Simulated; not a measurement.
# Pt: relaxation and set-up runs

The task: find the equilibrium structure of Pt, then run the references that a scan would need.

The COD entry's cell or inner coordinates are ideal or old and differ from later refinements, so a difference from it is no clean test against experiment.

Program: an electronic-structure code. Level of theory: DFT PBE, scalar-relativistic, plane waves, PAW. These are calculated values, not measurements.

**The experiment to reproduce.**

From a printed reference work, textbook, for a bulk crystal of Pt at 300 K: lattice constant a 3.9239 Å.

The runs below are set against these values where they give the same quantity.

## 1. Starting point

The structure is cubic, space group Fm-3m (No. 225). Conventional cell: a = 3.916 Å, b = 3.916 Å, c = 3.916 Å, α = 90.00°, β = 90.00°, γ = 90.00°. Around Pt (site symmetry m-3m) lie 12 Pt at 2.77 Å.

Coordinates:

```cif
data_structure
_symmetry_space_group_name_H-M 'P 1'
_symmetry_Int_Tables_number 1
_cell_length_a 2.7689
_cell_length_b 2.7689
_cell_length_c 2.7689
_cell_angle_alpha 60.000
_cell_angle_beta 60.000
_cell_angle_gamma 60.000
_cell_volume 15.01
loop_
_atom_site_label
_atom_site_type_symbol
_atom_site_fract_x
_atom_site_fract_y
_atom_site_fract_z
_atom_site_occupancy
Pt1 Pt 0.00000 0.00000 0.00000 1
```

Source of the structure: the Crystallography Open Database.

## 2. Quick check of gap, pressure and forces

Contents of input.yaml:

```yaml
crystal:
  lattice:
    - [0.0, 1.9579, 1.9579]
    - [1.9579, 0.0, 1.9579]
    - [1.9579, 1.9579, 0.0]
  atoms:
    - { symbol: Pt, position: [0.0, 0.0, 0.0] }
basis:
  ecutwfc: 420
kpoints:
  mp_grid: { grid: [8, 8, 8] }
hamiltonian:
  xc: pbe
  pseudopotentials: { kind: paw, paw: { folder: soft_1 } }
scf:
  occupations: { method: gaussian, width: 0.1 }
output:
  forces: true
  stress: true
  eigenvalues: true
```

The run is started by

```console
> dft run input.yaml --threads 1 --pin off --max-ram 3072MiB --backend cpu --events-out ev --progress --plain --runs-dir out
```

Output, shortened:

```text
[...]
SCF converged after 6 iterations
Free energy (F): -12524.677201 eV
[...]
E sigma→0 (E₀):  -12524.672805 eV
Entropy (-TS):   -0.008792 eV (-8.792 meV/atom)
Fermi energy:    23.476878 eV
[...]
--- Forces (eV/Å), atoms counted from 1 ---
  atom   1  Pt    -0.00000000     0.00000000     0.00000000
[...]
--- Stress (GPa, compression-positive) ---
       10.821561       0.000000      -0.000000
       -0.000000      10.821561       0.000000
       -0.000000       0.000000      10.821561
  P = ⅓ Tr σ = 10.8216 GPa (108.216 kbar)
--- Band table (eV; the first three rows and the last of 29) ---
  k-point 0: bands = ["-75.1098", "-29.0224", "-29.0224", "-29.0224", "13.2532", "19.6853", "19.6853", "19.6853", "21.8582", "21.8582", "38.1666", "43.1246", "43.1246"]
[...]
```

Run time: 0.72 s. Hardware: 1 thread of Arm Neoverse V1, shared host; peak memory 0.24 GiB.

From the probe: pressure 10.8 GPa, largest force 0.00 eV/Å, gap on this mesh none (metal). Stress or forces are large, so a loose relaxation on a coarse mesh comes first.

## 3. A loose first relaxation

input.yaml, as its differences from that of step 2:

```diff
@@ -20 +20,6 @@
   eigenvalues: true
+relax:
+  adjacent_minimum: "off"
+  f_tol: 0.05
+  max_steps: 80
+  cell: { stress_tol: 0.5 }
```

The run is started by

```console
> dft run input.yaml --threads 1 --pin off --max-ram 3072MiB --backend cpu --events-out ev --progress --plain --runs-dir out
```

Output:

```text
Warning: RAYON_NUM_THREADS=1 ignored (pool sized by the plan → 1); use --threads N
Engine: dft, aarch64-unknown-linux-gnu
Pseudopotentials: kind: paw
Pseudopotential: Pt, paw, valence charge 18, recommended cutoff 420 eV (normal), <dir>
Functional definition: PBE
  parameter kappa = 0.804
  parameter beta = 0.06672455060314922
  exchange = pbe_x(kappa = kappa, mu = beta*pi^2/3)
  correlation = pbe_c(beta = beta)
Crystal: 1 atoms, lattice volume = 15.011 Å³
Basis set: ecut = 420 eV, 283 PW (Γ), exchange–correlation on 40×40×40 points (8 copies of the dense FFT grid, shifted against one another)
Bands: 13, of which v1, the nominal top of the filled ones, is band 9 counted from 1 (8 counted from 0)
Symmetry: 48 space group operations
Space group: Fm-3m (ITA 225), of the structure as read, at distance tolerance 2.5e-5 Å
k-points: 29 of 512
Non-local potential: Pt, projectors of the file, l = 0: 3, l = 1: 2, l = 2: 2, l = 3: 1
PAW form: soft (Blöchl's): semilocal exchange-correlation on the pseudo side does not see the compensation charge
PAW one-centre angular grid: Pt, 590 points (default); XC on 64 Gauss nodes
Initial density: superposition of atomic densities (chi_scale 0.1, normalization cell)
Initial wavefunctions: pseudopotential atomic-orbital guess
Functional: x = pbe(κ = 0.804, μ = 0.2195149727645171), c = pbe(β = 0.06672455060314922)
SCF iter   1: F=—  HF=-12525.026430 eV  |F-HF|=—  |Δ(HF+E_count)|=         —  Δρ=8.74e-2  dr2=1.08e0  ethr=3.10e-3  ⟨swp⟩=5.0  Hψ=1913  notcnv=0
preconditioner: auto → none  [metal: Δε(μ)=0.054 eV  Ē_g=14.020 eV  σ=0.100 eV  W_gap=0.30  n_scr=8 (ndim 8)  ℏωp=30.3 eV  f_vac=0.000  D(μ)=1.47/eV (n_scr^D=14)  sad-step TF]
SCF iter   2: F=—  HF=-12524.741021 eV  |F-HF|=—  |Δ(HF+E_count)|=   2.85e-1  Δρ=4.19e-2  dr2=2.33e-1  ethr=3.10e-3  ⟨swp⟩=2.0  Hψ=712  notcnv=0  defer=4
SCF iter   3: F=—  HF=-12524.676114 eV  |F-HF|=—  |Δ(HF+E_count)|=   6.49e-2  Δρ=4.77e-3  dr2=1.24e-3  ethr=1.29e-3  ⟨swp⟩=2.1  Hψ=612  notcnv=0  defer=4
SCF iter   4: F=—  HF=-12524.677202 eV  |F-HF|=—  |Δ(HF+E_count)|=   1.09e-3  Δρ=1.57e-4  dr2=1.32e-6  ethr=6.87e-6  ⟨swp⟩=2.3  Hψ=650  notcnv=0  defer=4
SCF iter   5: F=—  HF=-12524.677201 eV  |F-HF|=—  |Δ(HF+E_count)|=   3.91e-7  Δρ=5.83e-5  dr2=4.27e-7  ethr=5.56e-10  ⟨swp⟩=7.2  Hψ=1965  notcnv=0
SCF iter   6: F=-12524.677201 eV  HF=-12524.677201 eV  |F-HF|=7.71e-10  |Δ(HF+E_count)|=   1.36e-7  Δρ=4.18e-6  dr2=1.45e-9  ethr=5.56e-10  ⟨swp⟩=2.8  Hψ=1395  notcnv=0
SCF 1 converged in 6 iterations: F = -12524.677201 eV  dr2 = 1.45e-9
relax step   1: F+E_penalty+E_count = -12524.67720132 eV  Δ(F+E_penalty+E_count) = +0.000e0 eV  max|allowed force component| = 0.000e0 eV/Å  Δτ_max = 0.0000 Å  P = +10.822 GPa  Ω = 15.011 Å³  (6 SCF iters, dr2 threshold 1.00e-7 eV, accepted)
Crystal: 1 atoms, lattice volume = 16.629 Å³
Basis set: ecut = 420 eV, 331 PW (Γ), exchange–correlation on 40×40×40 points (8 copies of the dense FFT grid, shifted against one another)
Initial density: handed on by an earlier stage of this run
Initial wavefunctions: those handed on with the density
iter 1 solved again at ethr=4.85e-5 eV; its pass at ethr=3.10e-3 eV (dr2=8.72e-3 eV) is discarded
SCF iter   1: F=—  HF=-12524.651330 eV  |F-HF|=—  |Δ(HF+E_count)|=         —  Δρ=8.19e-3  dr2=8.94e-3  ethr=4.85e-5  ⟨swp⟩=1.0  Hψ=2596  notcnv=0
preconditioner: auto → none  [insulator: Δε(μ)=0.135 eV  Ē_g=13.100 eV  σ=0.100 eV  W_gap=0.53  n_scr=8 (ndim 8)  ℏωp=28.8 eV  f_vac=0.000  D(μ)=2.37/eV (n_scr^D=26)  ε∞_Penn≈5.8]
SCF iter   2: F=—  HF=-12524.649912 eV  |F-HF|=—  |Δ(HF+E_count)|=   1.42e-3  Δρ=3.98e-3  dr2=1.16e-3  ethr=4.85e-5  ⟨swp⟩=2.1  Hψ=510  notcnv=0
SCF iter   3: F=—  HF=-12524.649765 eV  |F-HF|=—  |Δ(HF+E_count)|=   1.47e-4  Δρ=1.69e-3  dr2=1.95e-4  ethr=6.47e-6  ⟨swp⟩=2.7  Hψ=635  notcnv=0
SCF iter   4: F=—  HF=-12524.649793 eV  |F-HF|=—  |Δ(HF+E_count)|=   2.78e-5  Δρ=6.66e-4  dr2=2.94e-5  ethr=1.08e-6  ⟨swp⟩=1.0  Hψ=377  notcnv=0
SCF iter   5: F=—  HF=-12524.649803 eV  |F-HF|=—  |Δ(HF+E_count)|=   9.65e-6  Δρ=1.26e-4  dr2=1.07e-6  ethr=1.63e-7  ⟨swp⟩=1.0  Hψ=377  notcnv=0
SCF iter   6: F=-12524.649803 eV  HF=-12524.649803 eV  |F-HF|=3.59e-9  |Δ(HF+E_count)|=   2.96e-7  Δρ=1.22e-5  dr2=8.93e-9  ethr=5.56e-10  ⟨swp⟩=2.2  Hψ=1402  notcnv=0
SCF 2 converged in 6 iterations: F = -12524.649803 eV  dr2 = 8.93e-9
relax step   2: F+E_penalty+E_count = -12524.64980301 eV  Δ(F+E_penalty+E_count) = +2.740e-2 eV  max|allowed force component| = 0.000e0 eV/Å  Δτ_max = 0.0000 Å  P = -13.248 GPa  Ω = 16.629 Å³  energy of the carried Pulay correction = -8.333e-4 eV  (6 SCF iters, dr2 threshold 1.00e-7 eV, rejected (line search))
Crystal: 1 atoms, lattice volume = 15.697 Å³
iter 1 solved again at ethr=1.48e-5 eV; its pass at ethr=3.10e-3 eV (dr2=2.66e-3 eV) is discarded
SCF iter   1: F=—  HF=-12524.696229 eV  |F-HF|=—  |Δ(HF+E_count)|=         —  Δρ=4.65e-3  dr2=2.68e-3  ethr=1.48e-5  ⟨swp⟩=1.0  Hψ=2551  notcnv=0
preconditioner: auto → none  [metal: Δε(μ)=0.133 eV  Ē_g=13.689 eV  σ=0.100 eV  W_gap=0.50  n_scr=8 (ndim 8)  ℏωp=29.6 eV  f_vac=0.000  D(μ)=1.90/eV (n_scr^D=26)]
SCF iter   2: F=—  HF=-12524.695632 eV  |F-HF|=—  |Δ(HF+E_count)|=   5.97e-4  Δρ=2.05e-3  dr2=2.31e-4  ethr=1.48e-5  ⟨swp⟩=2.1  Hψ=510  notcnv=0
SCF iter   3: F=—  HF=-12524.695620 eV  |F-HF|=—  |Δ(HF+E_count)|=   1.28e-5  Δρ=8.28e-4  dr2=4.09e-5  ethr=1.28e-6  ⟨swp⟩=2.2  Hψ=648  notcnv=0
SCF iter   4: F=—  HF=-12524.695625 eV  |F-HF|=—  |Δ(HF+E_count)|=   5.50e-6  Δρ=4.95e-5  dr2=1.03e-7  ethr=2.27e-7  ⟨swp⟩=1.1  Hψ=382  notcnv=0
SCF iter   5: F=—  HF=-12524.695624 eV  |F-HF|=—  |Δ(HF+E_count)|=   9.87e-7  Δρ=7.77e-6  dr2=2.59e-9  ethr=5.74e-10  ⟨swp⟩=2.1  Hψ=633  notcnv=0
SCF iter   6: F=-12524.695624 eV  HF=-12524.695624 eV  |F-HF|=2.00e-11  |Δ(HF+E_count)|=  7.19e-10  Δρ=1.30e-6  dr2=7.44e-11  ethr=5.56e-12  ⟨swp⟩=4.0  Hψ=1165  notcnv=0
SCF 3 converged in 6 iterations: F = -12524.695624 eV  dr2 = 7.44e-11
relax step   3: F+E_penalty+E_count = -12524.69562410 eV  Δ(F+E_penalty+E_count) = -1.842e-2 eV  max|allowed force component| = 0.000e0 eV/Å  Δτ_max = 0.0000 Å  P = -1.477 GPa  Ω = 15.697 Å³  energy of the carried Pulay correction = -3.643e-4 eV  (6 SCF iters, accepted)
Crystal: 1 atoms, lattice volume = 15.612 Å³
Basis set: ecut = 420 eV, 307 PW (Γ), exchange–correlation on 40×40×40 points (8 copies of the dense FFT grid, shifted against one another)
iter 1 solved again at ethr=6.42e-8 eV; its pass at ethr=3.10e-3 eV (dr2=1.16e-5 eV) is discarded
SCF iter   1: F=—  HF=-12524.696102 eV  |F-HF|=—  |Δ(HF+E_count)|=         —  Δρ=3.87e-4  dr2=1.58e-5  ethr=6.42e-8  ⟨swp⟩=2.0  Hψ=2417  notcnv=0
preconditioner: auto → none  [insulator: Δε(μ)=0.137 eV  Ē_g=13.761 eV  σ=0.100 eV  W_gap=0.51  n_scr=8 (ndim 8)  ℏωp=29.7 eV  f_vac=0.000  D(μ)=1.89/eV (n_scr^D=26)  ε∞_Penn≈5.7]
SCF iter   2: F=—  HF=-12524.696099 eV  |F-HF|=—  |Δ(HF+E_count)|=   2.50e-6  Δρ=1.84e-4  dr2=1.78e-6  ethr=6.42e-8  ⟨swp⟩=2.1  Hψ=531  notcnv=0
SCF iter   3: F=—  HF=-12524.696099 eV  |F-HF|=—  |Δ(HF+E_count)|=   8.93e-8  Δρ=7.20e-5  dr2=3.05e-7  ethr=9.87e-9  ⟨swp⟩=2.0  Hψ=642  notcnv=0
SCF iter   4: F=-12524.696099 eV  HF=-12524.696099 eV  |F-HF|=5.15e-10  |Δ(HF+E_count)|=   7.75e-8  Δρ=4.37e-6  dr2=7.56e-10  ethr=5.56e-10  ⟨swp⟩=3.9  Hψ=1098  notcnv=0
SCF 4 converged in 4 iterations: F = -12524.696099 eV  dr2 = 7.56e-10
relax step   4: F+E_penalty+E_count = -12524.69609947 eV  Δ(F+E_penalty+E_count) = -4.754e-4 eV  max|allowed force component| = 0.000e0 eV/Å  Δτ_max = 0.0000 Å  P = -0.124 GPa  Ω = 15.612 Å³  energy of the carried Pulay correction = -3.197e-4 eV  (4 SCF iters, dr2 threshold 1.00e-7 eV, accepted)
Initial wavefunctions: pseudopotential atomic-orbital guess (no wavefunctions were taken with the density)
iter 1 solved again at ethr=5.26e-8 eV; its pass at ethr=3.10e-3 eV (dr2=9.46e-6 eV) is discarded
SCF iter   1: F=—  HF=-12524.696286 eV  |F-HF|=—  |Δ(HF+E_count)|=         —  Δρ=4.97e-4  dr2=1.11e-6  ethr=5.26e-8  ⟨swp⟩=3.0  Hψ=2971  notcnv=0
preconditioner: auto → none  [insulator: Δε(μ)=0.137 eV  Ē_g=13.762 eV  σ=0.100 eV  W_gap=0.51  n_scr=8 (ndim 8)  ℏωp=29.7 eV  f_vac=0.000  D(μ)=1.90/eV (n_scr^D=26)  ε∞_Penn≈5.7]
SCF iter   2: F=—  HF=-12524.696352 eV  |F-HF|=—  |Δ(HF+E_count)|=   6.65e-5  Δρ=2.48e-4  dr2=2.57e-7  ethr=6.14e-9  ⟨swp⟩=1.0  Hψ=383  notcnv=0
SCF iter   3: F=—  HF=-12524.696374 eV  |F-HF|=—  |Δ(HF+E_count)|=   2.16e-5  Δρ=1.70e-5  dr2=2.27e-8  ethr=1.43e-9  ⟨swp⟩=1.2  Hψ=410  notcnv=0
SCF iter   4: F=-12524.696374 eV  HF=-12524.696374 eV  |F-HF|=3.95e-9  |Δ(HF+E_count)|=   4.23e-8  Δρ=3.64e-6  dr2=1.56e-10  ethr=5.56e-12  ⟨swp⟩=2.9  Hψ=1479  notcnv=0
SCF 5 converged in 4 iterations: F = -12524.696374 eV  dr2 = 1.56e-10
relax step   5: F+E_penalty+E_count = -12524.69637404 eV  Δ(F+E_penalty+E_count) = -2.746e-4 eV  max|allowed force component| = 0.000e0 eV/Å  Δτ_max = 0.0000 Å  P = -0.150 GPa  Ω = 15.612 Å³  stress off target by 1.50e-1 GPa  SCF on the basis re-selected at this cell (its energy is not comparable with the rows above)  (4 SCF iters)
basis re-selected at this cell: Δ(F+E_penalty+E_count) = -2.746e-4 eV, ΔP = -0.026 GPa vs the last step (what re-selecting the basis moved, of the pressure what is left beyond the Pulay correction that the steps carried, after the strain that the cell walked since its last selection, with what the two solves' SCF thresholds leave and, on support functions, any second-order correction that the steps lacked; it is no measure of the basis error at this ecutwfc). This SCF's stress stands 1.50e-1 GPa from its target on what of the cell is left free (relax.cell.stress_tol is 5.00e-1 GPa) and its largest allowed force component is 0.00e0 eV/Å (relax.f_tol is 5.00e-2 eV/Å): within both
SCF converged after 4 iterations
Free energy (F): -12524.696374 eV
Harris-Foulkes:  -12524.696374 eV  (|F-HF|=3.95e-9)
Internal energy: -12524.686895 eV  (E = F + TS)
E sigma→0 (E₀):  -12524.691634 eV
Entropy (-TS):   -0.009479 eV (-9.479 meV/atom)
Fermi energy:    22.271818 eV
--- Per-component energies (eV) ---
  E_band       = -145.296492
  E_kinetic    = 595.801612
  E_local      = -1468.636683  (includes V_loc(G=0)·N_el)
  E_nonlocal   = 203.581786
  E_hartree    = 556.087931
  E_xc         = -232.070525
  E_vxc        = -271.045834  (∫ρ·V_xc dr)
  E_paw        = -9483.636715  (= ΣΔE_a)
  E_vpaw       = -317.174239  (= ΣTr[D̂ρ^β])
  E_aug_tail   = 0.001193  (compensation charges beyond the density's cutoff)
  E_ewald      = -2695.815493
  E_smearing   = -0.009479  (= −TS)
  E_closure    = 0.000000  (closes the sum)
  Σ components = -12524.696374   (vs F -12524.696374, Δ=0.00e0)
--- Forces (eV/Å), atoms counted from 1 ---
  atom   1  Pt     0.00000000     0.00000000     0.00000000
  max |Σ_I F_I| component: 4.11e-32 eV/Å
--- Stress (GPa, compression-positive) ---
       -0.150473      -0.000000      -0.000000
       -0.000000      -0.150473       0.000000
       -0.000000      -0.000000      -0.150473
  P = ⅓ Tr σ = -0.1505 GPa (-1.505 kbar)
--- Band table (eV; the first three rows and the last of 29) ---
  k-point 0: bands = ["-76.1710", "-30.1062", "-30.1062", "-30.1062", "12.4854", "18.7195", "18.7195", "18.7195", "20.7558", "20.7558", "37.0619", "41.8037", "41.8037"]
  k-point 1: bands = ["-76.1669", "-30.1681", "-30.1151", "-30.1151", "13.0783", "18.4940", "18.9286", "18.9286", "20.6637", "20.6637", "37.8818", "39.3547", "42.6715"]
  k-point 2: bands = ["-76.1571", "-30.3159", "-30.1368", "-30.1368", "14.4802", "18.3985", "19.0758", "19.0758", "20.9321", "20.9321", "35.4309", "38.6302", "44.5147"]
  k-point 28: bands = ["-76.1339", "-30.3823", "-30.3823", "-30.2662", "16.9572", "18.0014", "18.0014", "20.4223", "22.7671", "29.2078", "30.4380", "30.4380", "34.0730"]
--- Relaxed structure (4 steps of the walk, 3 accepted, 1 SCFs on fresh bases) ---
  F+E_penalty+E_count = -12524.69637404 eV   max|allowed force component| = 0.000e0 eV/Å   (the final SCF, on the basis selected at the relaxed cell)
  cell:  # Å, volume = 15.6116 Å³
    - [-2.5476860164477946e-34, 1.9836860041717428, 1.9836860041717428]
    - [1.9836860041717428, 3.566760423026913e-34, 1.9836860041717428]
    - [1.9836860041717428, 1.9836860041717428, -3.5667604230269136e-34]
  atoms:
    - { symbol: Pt, position: [0.0, 0.0, 0.0] }
```

Run time: 2.8 s. Hardware: 1 thread of Arm Neoverse V1, shared host; peak memory 0.25 GiB.

Step by step:

```
step  energy from step 1 (eV/cell)  largest force component (eV/Å)  pressure (GPa)  volume (Å³)
   1                        0.0000                          0.0000           10.82        15.01
   2                        0.0274                          0.0000          -13.25        16.63
   3                       -0.0184                          0.0000           -1.48        15.70
   4                       -0.0189                          0.0000           -0.12        15.61
   5                       -0.0192                          0.0000           -0.15        15.61
```

Step 1 is the start. Step 5 repeats the geometry before it on a plane-wave basis chosen anew for that cell, so its energy need not be comparable with the rows above. Step 2 was tried and not accepted.

Lengths and angles in the start's conventional setting:

|  | before | after | change |
| --- | --- | --- | --- |
| a (Å) | 3.916 | 3.967 | +1.3 % |
| b (Å) | 3.916 | 3.967 | +1.3 % |
| c (Å) | 3.916 | 3.967 | +1.3 % |
| volume (Å³/atom) | 15.01 | 15.61 | +4.0 % |
| shortest distance (Å) | 2.769 | 2.805 | +1.3 % |
| space group (0.01 Å) | Fm-3m | Fm-3m | same |

Forces and stress were held to the start's 48 operations: a distortion of lower symmetry was not tested.

(Continued in part 2 of 4.)
